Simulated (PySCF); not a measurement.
# C2H6Hg (dimethylmercury) at B3LYP/def2-SVP (density fitting with def2-universal-jkfit, core potential)

Aim: the vertical ionisation energy of C2H6Hg (dimethylmercury) at B3LYP/def2-SVP (density fitting with def2-universal-jkfit, core potential), from 2 runs. Input form: a Python script.

The calculation is run with PySCF 2.14.0.

4 further runs of the same task are left out: 4 that didn't finish.

**What is known from experiment.**

Dimethylmercury, $\mathrm{Hg(CH_3)_2}$: measured structure and vibrations of the free molecule

Dimethylmercury in the gas phase has a linear C–Hg–C skeleton, with a single covalent bond from mercury to each methyl carbon. Reference works give the length of this bond as $2.083$ Å [1] and as $r_0 = 2.094 \pm 0.005$ Å, the latter from pure rotational Raman spectra, deuterated species included, in work of 1960 [2]. The two differ by $0.011$ Å; the second is an effective length for the ground vibrational state, not an equilibrium length. The compiled rotational constant $B_0$, for end-over-end rotation, is $0.1162\ \mathrm{cm^{-1}}$ [3].

The vibrational frequencies, also compiled, come from infrared and Raman spectroscopy [3]. The two Hg–C bonds stretch in phase at $515\ \mathrm{cm^{-1}}$ ($\nu_3$) and out of phase at $550\ \mathrm{cm^{-1}}$ ($\nu_7$, $a_2''$) [3]. This gap of about 7% is close to what the masses alone would give for two nearly independent bonds sharing a heavy central atom.

Within the methyl groups, the symmetric deformations lie at $1182$ ($\nu_2$) and $1205\ \mathrm{cm^{-1}}$ ($\nu_6$), and a degenerate deformation at $1475\ \mathrm{cm^{-1}}$ ($\nu_9$, $e'$) [3]. The C–H stretches are at $2910$ ($\nu_1$), $2924$ ($\nu_5$) and $2980\ \mathrm{cm^{-1}}$ ($\nu_8$, $e'$) [3]. Anharmonicity places these stretches roughly 4% below their harmonic counterparts, far more than the spacing between $\nu_1$ and $\nu_5$.

The symmetry labels are those of an eclipsed $D_{3h}$ frame and do not by themselves establish the methyl conformation. As compiled data, these values suit checks of assignment and overall size, not fine tests of a method.

Sources

[1] a printed reference work, on bond lengths and angles of gas-phase molecules
[2] a printed reference work, on gas-phase molecular structures of small organic molecules
[3] a printed reference work, on molecular constants of polyatomic molecules in electronic states

The runs below aren't set against these values.

### 1 Starting point

C2H6Hg has 9 atoms, charge 0, and is taken as a singlet. SMILES: `[CH3][Hg][CH3]`. Geometry: relaxed at PBE0-D4/def2-TZVP.

Bond lengths: C1–Hg2 2.095 Å, Hg2–C3 2.095 Å, C1–H4 1.092 Å, C1–H5 1.092 Å, C1–H6 1.092 Å, C3–H7 1.092 Å, C3–H8 1.092 Å, C3–H9 1.092 Å. Some angles: C1–Hg2–C3 180.0°, Hg2–C1–H4 110.5°, Hg2–C1–H5 110.5°, Hg2–C1–H6 110.5°, Hg2–C3–H7 110.5°, Hg2–C3–H8 110.5°, Hg2–C3–H9 110.5°, H4–C1–H5 108.4°, H4–C1–H6 108.4°, H5–C1–H6 108.4°.

### 2 A single-point energy at B3LYP/def2-SVP (density fitting with def2-universal-jkfit, core potential)

The input, geometry.xyz:

```xyz
9

C     -1.045830     1.414420    -1.138450
Hg     0.000010     0.000010     0.000000
C      1.045840    -1.414420     1.138460
H     -1.947040     0.970830    -1.566580
H     -0.422980     1.785030    -1.955110
H     -1.340990     2.263000    -0.517950
H      0.592440    -2.402090     1.032790
H      2.085790    -1.476060     0.811450
H      1.032770    -1.140720     2.195410
```

The input, run.py:

```python
from pyscf import gto, dft

mol = gto.M(
    atom='geometry.xyz',
    ecp={'Hg': 'def2-svp'},
    max_memory=1860,
    verbose=4,
    basis='def2-svp',
)

mf = dft.RKS(mol)
mf.xc = 'b3lyp'
mf = mf.density_fit(auxbasis='def2-universal-jkfit')
mf.grids.level = 4
mf.conv_tol = 1e-10
mf.kernel()
if not mf.converged:
    mf = mf.newton().run(mf.mo_coeff, mf.mo_occ)

energy = mf.e_tot
print('E(%s) = %.9f' % ('B3LYP', energy))
```

Launch:

```sh
OMP_NUM_THREADS=1 python run.py
```

What it wrote:

```text
PySCF version 2.14.0

[INPUT] num. atoms = 9
[INPUT] num. electrons = 38
[INPUT] charge = 0
[INPUT] spin (= nelec alpha-beta = 2S) = 0
[INPUT] symmetry False subgroup None
[INPUT] Mole.unit = angstrom
[INPUT] Symbol           X                Y                Z      unit          X                Y                Z       unit  Magmom
[INPUT]  1 C     -1.045830000000   1.414420000000  -1.138450000000 AA   -1.976332272854   2.672866425107  -2.151358706511 Bohr   0.0
[INPUT]  2 Hg     0.000010000000   0.000010000000   0.000000000000 AA    0.000018897261   0.000018897261   0.000000000000 Bohr   0.0
[INPUT]  3 C      1.045840000000  -1.414420000000   1.138460000000 AA    1.976351170115  -2.672866425107   2.151377603772 Bohr   0.0
[INPUT]  4 H     -1.947040000000   0.970830000000  -1.566580000000 AA   -3.679372353573   1.834602813511  -2.960407152221 Bohr   0.0
[INPUT]  5 H     -0.422980000000   1.785030000000  -1.955110000000 AA   -0.799316356169   3.373217824132  -3.694622443398 Bohr   0.0
[INPUT]  6 H     -1.340990000000   2.263000000000  -0.517950000000 AA   -2.534103835781   4.276450219891  -0.978783646218 Bohr   0.0
[INPUT]  7 H      0.592440000000  -2.402090000000   1.032790000000 AA    1.119549345237  -4.539292226556   1.951690244190 Bohr   0.0
[INPUT]  8 H      2.085790000000  -1.476060000000   0.811450000000 AA    3.941571853357  -2.789349143426   1.533418263778 Bohr   0.0
[INPUT]  9 H      1.032770000000  -1.140720000000   2.195410000000 AA    1.951652449667  -2.155648384814   4.148723631131 Bohr   0.0

nuclear repulsion = 113.071918707059
number of shells = 42
number of NR pGTOs = 147
number of NR cGTOs = 90
basis = def2-svp
ecp = {'Hg': 'def2-svp'}

******** <class 'pyscf.df.df_jk.DFRKS'> ********
method = DFRKS
initial guess = minao
damping factor = 0
level_shift factor = 0
DIIS = <class 'pyscf.scf.diis.CDIIS'>
diis_start_cycle = 1
diis_space = 8
diis_damp = 0
SCF conv_tol = 1e-10
SCF conv_tol_grad = None
SCF max_cycles = 50
direct_scf = False
XC library pyscf.dft.libxc version 7.0.0
    S. Lehtola, C. Steigemann, M. J.T. Oliveira, and M. A.L. Marques.,  SoftwareX 7, 1–5 (2018)
XC functionals = b3lyp
    P. J. Stephens, F. J. Devlin, C. F. Chabalowski, and M. J. Frisch.,  J. Phys. Chem. 98, 11623 (1994)
radial grids:
    Treutler-Ahlrichs [JCP 102, 346 (1995); DOI:10.1063/1.469408] (M4) radial grids

becke partition: Becke, JCP 88, 2547 (1988); DOI:10.1063/1.454033
pruning grids: <function nwchem_prune>
grids dens level: 4
symmetrized grids: False
atomic radii adjust function: <function treutler_atomic_radii_adjust>
small_rho_cutoff = 0
Set gradient conv threshold to 1e-05
Initial guess from minao.
tot grids = 185920
******** <class 'pyscf.df.df.DF'> ********
auxbasis = def2-universal-jkfit
init E= -221.482436303326
  HOMO = -0.735961473927727  LUMO = -0.513151802407888  gap/eV = 6.06296
cycle= 1 E= -232.338859263068  delta_E= -10.9  |g|= 1.88  |ddm|= 16.4

WARN: HOMO 0.107707476904766 == LUMO 0.107707730263821

cycle= 2 E= -226.519837572517  delta_E= 5.82  |g|= 5.01  |ddm|= 27.1
  HOMO = -0.237311192252038  LUMO = -0.0246189112939897  gap/eV = 5.78765
cycle= 3 E= -233.253128621732  delta_E= -6.73  |g|= 0.312  |ddm|= 26.4
  HOMO = -0.285693124447377  LUMO = -0.00255849076262835  gap/eV = 7.70449
cycle= 4 E= -233.256548354693  delta_E= -0.00342  |g|= 0.304  |ddm|= 0.793
  HOMO = -0.244223636938514  LUMO = 0.00274386868718235  gap/eV = 6.72033
cycle= 5 E= -233.28076963602  delta_E= -0.0242  |g|= 0.0153  |ddm|= 0.315
  HOMO = -0.248023032178928  LUMO = -0.00076203839954586  gap/eV = 6.72831
cycle= 6 E= -233.280840548606  delta_E= -7.09e-05  |g|= 0.00115  |ddm|= 0.0279
  HOMO = -0.248291759576826  LUMO = -0.000888675418919257  gap/eV = 6.73218
cycle= 7 E= -233.280840879922  delta_E= -3.31e-07  |g|= 0.00039  |ddm|= 0.00197
  HOMO = -0.248321435480849  LUMO = -0.000929314277126686  gap/eV = 6.73188
cycle= 8 E= -233.28084091933  delta_E= -3.94e-08  |g|= 8.95e-05  |ddm|= 0.000609
  HOMO = -0.248319879670959  LUMO = -0.000930729179126476  gap/eV = 6.73180
cycle= 9 E= -233.28084092068  delta_E= -1.35e-09  |g|= 2.68e-05  |ddm|= 9.65e-05
  HOMO = -0.248318311079656  LUMO = -0.000930357526904081  gap/eV = 6.73177
cycle= 10 E= -233.280840920809  delta_E= -1.29e-10  |g|= 6.66e-06  |ddm|= 2.86e-05
  HOMO = -0.248318246024695  LUMO = -0.000930069927540163  gap/eV = 6.73178
cycle= 11 E= -233.280840920816  delta_E= -7.28e-12  |g|= 3.9e-06  |ddm|= 1.07e-05
  HOMO = -0.248318488073858  LUMO = -0.000930073794012805  gap/eV = 6.73178
Extra cycle  E= -233.280840920808  delta_E= 7.9e-12  |g|= 6.91e-06  |ddm|= 1.05e-05
converged SCF energy = -233.280840920808
E(B3LYP) = -233.280840921
```

Run time: 12 s. Hardware: 1 thread of Arm Neoverse V2, shared host; peak memory 0.39 GiB.

### 3 The doublet cation at the same level

The input, job.py:

```python
from pyscf import gto, dft

molecule = gto.M(
    atom='''
C     -1.976332     2.672866    -2.151359
Hg     0.000019     0.000019     0.000000
C      1.976351    -2.672866     2.151378
H     -3.679372     1.834603    -2.960407
H     -0.799316     3.373218    -3.694622
H     -2.534104     4.276450    -0.978784
H      1.119549    -4.539292     1.951690
H      3.941572    -2.789349     1.533418
H      1.951652    -2.155648     4.148724
''',
    spin=1,
    unit='bohr',
    charge=1,
    ecp={'Hg': 'def2-svp'},
    basis='def2-svp',
    max_memory=1860,
    verbose=4,
)

mf = dft.UKS(molecule, xc='b3lyp')
mf = mf.density_fit(auxbasis='def2-universal-jkfit')
mf.grids.level = 4
mf.conv_tol = 1e-10
mf.kernel()
if not mf.converged:
    mf = mf.newton().run(mf.mo_coeff, mf.mo_occ)

e_tot = mf.e_tot
print(f'total energy: {e_tot:.8f} hartree')
```

Launch:

```sh
OMP_NUM_THREADS=1 python job.py
```

What it wrote:

```text
PySCF version 2.14.0

[INPUT] num. atoms = 9
[INPUT] num. electrons = 37
[INPUT] charge = 1
[INPUT] spin (= nelec alpha-beta = 2S) = 1
[INPUT] symmetry False subgroup None
[INPUT] Mole.unit = bohr
[INPUT] Symbol           X                Y                Z      unit          X                Y                Z       unit  Magmom
[INPUT]  1 C     -1.045829855612   1.414419775043  -1.138450155308 AA   -1.976332000000   2.672866000000  -2.151359000000 Bohr   0.0
[INPUT]  2 Hg     0.000010054367   0.000010054367   0.000000000000 AA    0.000019000000   0.000019000000   0.000000000000 Bohr   0.0
[INPUT]  3 C      1.045839909979  -1.414419775043   1.138460209675 AA    1.976351000000  -2.672866000000   2.151378000000 Bohr   0.0
[INPUT]  4 H     -1.947039812897   0.970830098685  -1.566579919448 AA   -3.679372000000   1.834603000000  -2.960407000000 Bohr   0.0
[INPUT]  5 H     -0.422979811524   1.785030093065  -1.955109765364 AA   -0.799316000000   3.373218000000  -3.694622000000 Bohr   0.0
[INPUT]  6 H     -1.340990086901   2.262999883639  -0.517950187213 AA   -2.534104000000   4.276450000000  -0.978784000000 Bohr   0.0
[INPUT]  7 H      0.592439817308  -2.402089880111   1.032789870780 AA    1.119549000000  -4.539292000000   1.951690000000 Bohr   0.0
[INPUT]  8 H      2.085790077600  -1.476059924102   0.811449860415 AA    3.941572000000  -2.789349000000   1.533418000000 Bohr   0.0
[INPUT]  9 H      1.032769762046  -1.140719796365   2.195410195197 AA    1.951652000000  -2.155648000000   4.148724000000 Bohr   0.0

nuclear repulsion = 113.071922791517
number of shells = 42
number of NR pGTOs = 147
number of NR cGTOs = 90
basis = def2-svp
ecp = {'Hg': 'def2-svp'}

******** <class 'pyscf.df.df_jk.DFUKS'> ********
method = DFUKS
initial guess = minao
damping factor = 0
level_shift factor = 0
DIIS = <class 'pyscf.scf.diis.CDIIS'>
diis_start_cycle = 1
diis_space = 8
diis_damp = 0
SCF conv_tol = 1e-10
SCF conv_tol_grad = None
SCF max_cycles = 50
direct_scf = False
number electrons alpha = 19  beta = 18
XC library pyscf.dft.libxc version 7.0.0
    S. Lehtola, C. Steigemann, M. J.T. Oliveira, and M. A.L. Marques.,  SoftwareX 7, 1–5 (2018)
XC functionals = b3lyp
    P. J. Stephens, F. J. Devlin, C. F. Chabalowski, and M. J. Frisch.,  J. Phys. Chem. 98, 11623 (1994)
radial grids:
    Treutler-Ahlrichs [JCP 102, 346 (1995); DOI:10.1063/1.469408] (M4) radial grids

becke partition: Becke, JCP 88, 2547 (1988); DOI:10.1063/1.454033
pruning grids: <function nwchem_prune>
grids dens level: 4
symmetrized grids: False
atomic radii adjust function: <function treutler_atomic_radii_adjust>
small_rho_cutoff = 0
Set gradient conv threshold to 1e-05
tot grids = 185920
******** <class 'pyscf.df.df.DF'> ********
auxbasis = def2-universal-jkfit
init E= -221.482436352186
[... the frontier-level lines of each cycle are left out ...]


cycle= 1 E= -232.155970781075  delta_E= -10.7  |g|= 1.24  |ddm|= 11.5



cycle= 2 E= -229.862882994765  delta_E= 2.29  |g|= 2.68  |ddm|= 4.64
cycle= 3 E= -232.92735239633  delta_E= -3.06  |g|= 0.195  |ddm|= 2.77
cycle= 4 E= -232.937673285531  delta_E= -0.0103  |g|= 0.144  |ddm|= 0.36
cycle= 5 E= -232.948867453355  delta_E= -0.0112  |g|= 0.00845  |ddm|= 0.139
cycle= 6 E= -232.948926633757  delta_E= -5.92e-05  |g|= 0.00285  |ddm|= 0.0163
cycle= 7 E= -232.948935284161  delta_E= -8.65e-06  |g|= 0.000778  |ddm|= 0.00812
cycle= 8 E= -232.948935999318  delta_E= -7.15e-07  |g|= 0.000134  |ddm|= 0.00192
cycle= 9 E= -232.94893602923  delta_E= -2.99e-08  |g|= 3.93e-05  |ddm|= 0.000334
cycle= 10 E= -232.948936029464  delta_E= -2.34e-10  |g|= 4.87e-05  |ddm|= 8.82e-05
cycle= 11 E= -232.948936030496  delta_E= -1.03e-09  |g|= 1.37e-05  |ddm|= 5.8e-05
cycle= 12 E= -232.948936030579  delta_E= -8.35e-11  |g|= 1.75e-06  |ddm|= 1.4e-05
Extra cycle  E= -232.948936030579  delta_E= 5.12e-13  |g|= 2.3e-06  |ddm|= 3.68e-06
converged SCF energy = -232.948936030579  <S^2> = 0.76194835  2S+1 = 2.0119129
total energy: -232.94893603 hartree
```

It took 23 s on 1 thread of Arm Neoverse V2, shared host; peak memory 0.41 GiB.

### 4 Results

Level: B3LYP/def2-SVP (density fitting with def2-universal-jkfit, core potential).

```
                                          quantity          value
                      singlet C2H6Hg: total energy  -233.28084 Eh
                     singlet C2H6Hg: dipole moment         0.00 D
                       singlet C2H6Hg: HOMO energy       -6.76 eV
                       singlet C2H6Hg: LUMO energy       -0.03 eV
                     singlet C2H6Hg: HOMO–LUMO gap        6.73 eV
                      doublet cation: total energy  -232.94894 Eh
doublet cation: HOMO energy (highest over α and β)      -14.23 eV
 doublet cation: LUMO energy (lowest over α and β)      -11.30 eV
                              doublet cation: ⟨S²⟩          0.762
vertical ionisation energy (to the doublet cation)       9.032 eV
```

**Reading.** Removing an electron at fixed nuclei costs 9.03 eV (208 kcal/mol). The negative HOMO energy of the first species, 6.76 eV, lies 2.27 eV below that difference. Mulliken charges (singlet C2H6Hg) run from -0.31 on C1 to +0.41 on Hg2; they depend strongly on the basis. Mulliken charges (doublet cation) run from -0.19 on C1 to +0.54 on Hg2.
